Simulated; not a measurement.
# Sn (Fd-3m): scan of one input key

Aim: a scan of one input key, for Sn (Fd-3m), run from a script.

Computed with an electronic-structure code through its Python package. Level of theory: DFT PBE, plane waves, PAW.

**What is known from experiment.**

Gray tin (α-Sn): measured properties of the diamond-structure phase

In gray tin each atom is bound covalently to four tetrahedral neighbours in the diamond structure (Fd-3m), and reference works give a cubic lattice constant of 6.4892 Å at room temperature [4] and a density of 5.75 g/cm³ [7]. This open structure is the stable one only below the transition to metallic white tin at 286.2 K, so gray tin at room temperature is metastable.

The two phases lie close in energy. Forming gray tin from white tin at the transition has a compiled enthalpy of −2.25 kJ/mol [2]. That figure includes the thermal and zero-point energies of both phases, whose difference is not negligible beside so small a quantity, and it should not be equated with a static energy difference.

The lattice vibrations were measured on a bulk crystal at 90 K by inelastic neutron scattering, and the frequencies are quoted here from a compilation. The optical mode at Γ lies at 6.00 ± 0.06 THz [1]. At X the modes are TA 1.25 ± 0.06, LA/LO 4.67 ± 0.06 and TO 5.51 ± 0.08 THz; at L they are TA 1.00 ± 0.04, LA 4.15 ± 0.04, LO 4.89 ± 0.08 and TO 5.74 ± 0.12 THz [1]. The compiled molar heat capacity at constant pressure is 19.09 J/(mol K) at 100 K [1] and 25.656 J/(mol K) at the transition [2]. A compiled standard entropy of 44.8 J/(mol K) [8] is slightly above the usual value, near 44.

The bonding leaves no gap between filled and empty states: the compiled band gap at 300 K is 0.0 eV [6], as expected of a zero-gap semimetal. The light electron at Γ8 has a density-of-states mass of 0.0236 ± 0.0002 m₀ at 1.3 K [10]. Interband magnetoreflection gives hole masses of 0.195 m₀ at Γ8 and 0.058 m₀ at Γ7 [10]. Infrared reflectance at room temperature gives a high-frequency dielectric constant of 24 [9].

At higher energies, reflectance shows a valence-band splitting of 0.47 eV in the E1 peak [14]. The same compilation places the X4 to X1 transition at 3.5 eV at room temperature [14], but this is an old assignment of the E2 peak, and the number is safer as a peak position than as a level separation at X.

One value comes from a strained film. For 20 nm of α-Sn grown by molecular-beam epitaxy on InSb(100), under about 0.22 % in-plane compression, conversion electron Mössbauer spectroscopy at room temperature gives a ¹¹⁹Sn isomer shift of 2.13 ± 0.01 mm/s relative to SnO₂ [5]. The α-Sn peak dominates the spectra, with a small SnO₂ peak beside it [5].

Some values filed under gray tin belong to white tin and are no test of the diamond structure. Among them are the superconducting critical temperature of 3.722 ± 0.001 K [13], the resistivity of 11.4 × 10⁻⁶ Ω cm at 20 °C [11] and the sublimation enthalpy of 301.2 ± 1.7 kJ/mol at 298.15 K [3]. A linear expansion coefficient of 21.2 × 10⁻⁶ /K at room temperature [12] probably belongs there too, since gray tin expands far less.

Sources

[1] a printed reference work, on heat capacities and phonon frequencies of group IV semiconductors
[2] a printed reference work, on thermodynamic properties of polymorphic elements and minerals
[3] a printed reference work, on standard thermochemical values of elements and compounds
[4] a printed reference work, on crystal structure and properties of common semiconductors
[5] "Structural and electronic properties of the pure and stable elemental 3D topological Dirac semimetal $\alpha$-Sn" (2019, arXiv:1912.01470)
[6] a printed reference work, on band gaps and properties of common semiconductors
[7] a printed reference work, on properties of elemental and III-V semiconductors
[8] a printed reference work, on standard thermodynamic properties of inorganic and organic substances
[9] a printed reference work, on dielectric, optical and structural data of semiconductors
[10] a printed reference work, on effective masses and transport in group IV semiconductors
[11] a printed reference work, on electrical resistivities of metals, alloys and insulators
[12] a printed reference work, on dielectric and thermal expansion data for electronic materials
[13] a printed reference work, on critical temperatures and properties of superconducting elements
[14] a printed reference work, on interband reflectance and modulation spectroscopy of semiconductors

The runs below aren't set against these values.

**1. The system**

Symmetry: Fd-3m, No. 227, cubic system. The conventional cell has a = 6.467 Å, b = 6.467 Å, c = 6.467 Å, α = 90.00°, β = 90.00°, γ = 90.00°. Around Sn (site symmetry -43m) lie 4 Sn at 2.80 Å.

The script reads sn.extxyz:

```xyz
2
Lattice="0.0 3.2333428 3.2333428 3.2333428 0.0 3.2333428 3.2333428 3.2333428 0.0" Properties=species:S:1:pos:R:3 pbc="T T T"
Sn    0.00000000    0.00000000    0.00000000
Sn    1.61667140    1.61667140    1.61667140
```

**2. Script**

The input, sn_edit.py:

```python
'''Keys set on an Input object, for Sn.'''

import dft as az


def main() -> None:
    crystal = az.Crystal.from_extxyz('sn.extxyz')

    model = (
        crystal.calculation()
        .functional('pbe')
        .kpoints(9, 9, 9)
        .occupations('Fermi-Dirac', width=0.1)
        .band_table()
    )
    typed = model.input()
    rows = []
    for value in [0.0001, 1e-06, 1e-08]:
        edited = typed.set(az.key.scf.convergence.dr2_threshold, value)
        report = az.Session.from_dict(edited).plan().execute().report
        rows.append((value, report['free_energy_ev'], report['n_iterations'], len(report['eigenvalues_ev'][0]) if 'eigenvalues_ev' in report else 0))
    print('  threshold eV            F eV      iterations    bands listed')
    for row in rows:
        print(f'{str(row[0]):>14s}  {row[1]:14.5f}  {row[2]:14d}  {row[3]:14d}')
    print(edited.to_yaml())


if __name__ == '__main__':
    main()
```

**3. Running it**

Run with:

```
> python sn_edit.py
```

Output:

```text
DeckWarning: basis.ecutwfc = 420 eV, auto-derived from the records' recommended cutoffs: set by Sn (normal level)
  threshold eV            F eV      iterations    bands listed
        0.0001    -12048.35769               6              18
         1e-06    -12048.35769               6              18
         1e-08    -12048.35769               8              18
crystal:
  lattice:
    - [0.0, 3.2333428, 3.2333428]
    - [3.2333428, 0.0, 3.2333428]
    - [3.2333428, 3.2333428, 0.0]
  atoms:
    - { symbol: Sn, position: [0.0, 0.0, 0.0] }
    - { symbol: Sn, position: [0.25, 0.25, 0.25] }
kpoints:
  mp_grid:
    grid: [9, 9, 9]
hamiltonian:
  xc: pbe
scf:
  occupations:
    method: fermi_dirac
    width: 0.1
  convergence:
    dr2_threshold: 1.0e-08
output:
  eigenvalues: true
```

(Warnings from the package without file and line, repeats left out.)

Wall time 6.9 s (1 thread of Arm Neoverse V2, shared host); peak memory 0.38 GiB.

**4. What each run gave**

One row for each of the 3 runs:

```
run  scf.convergence.dr2_threshold  energy from run 3 (meV/atom)  SCF cycles  CPU time (s)
  1                         0.0001                          0.00           6           2.2
  2                          1e-06                          0.00           6           2.1
  3                          1e-08                          0.00           8           2.1
```

Energies are free energies F = E - TS of the smeared occupations. 

**5. Summary of results**

| quantity | value |
| --- | --- |
| runs compared | 3 |
| last run but one, from the last | +0.00 meV/atom |
| within 5 meV/atom of the last run from | 0.0001 |

In words: From scf.convergence.dr2_threshold 0.0001 on, the energy stays within 1 meV/atom of the last run.
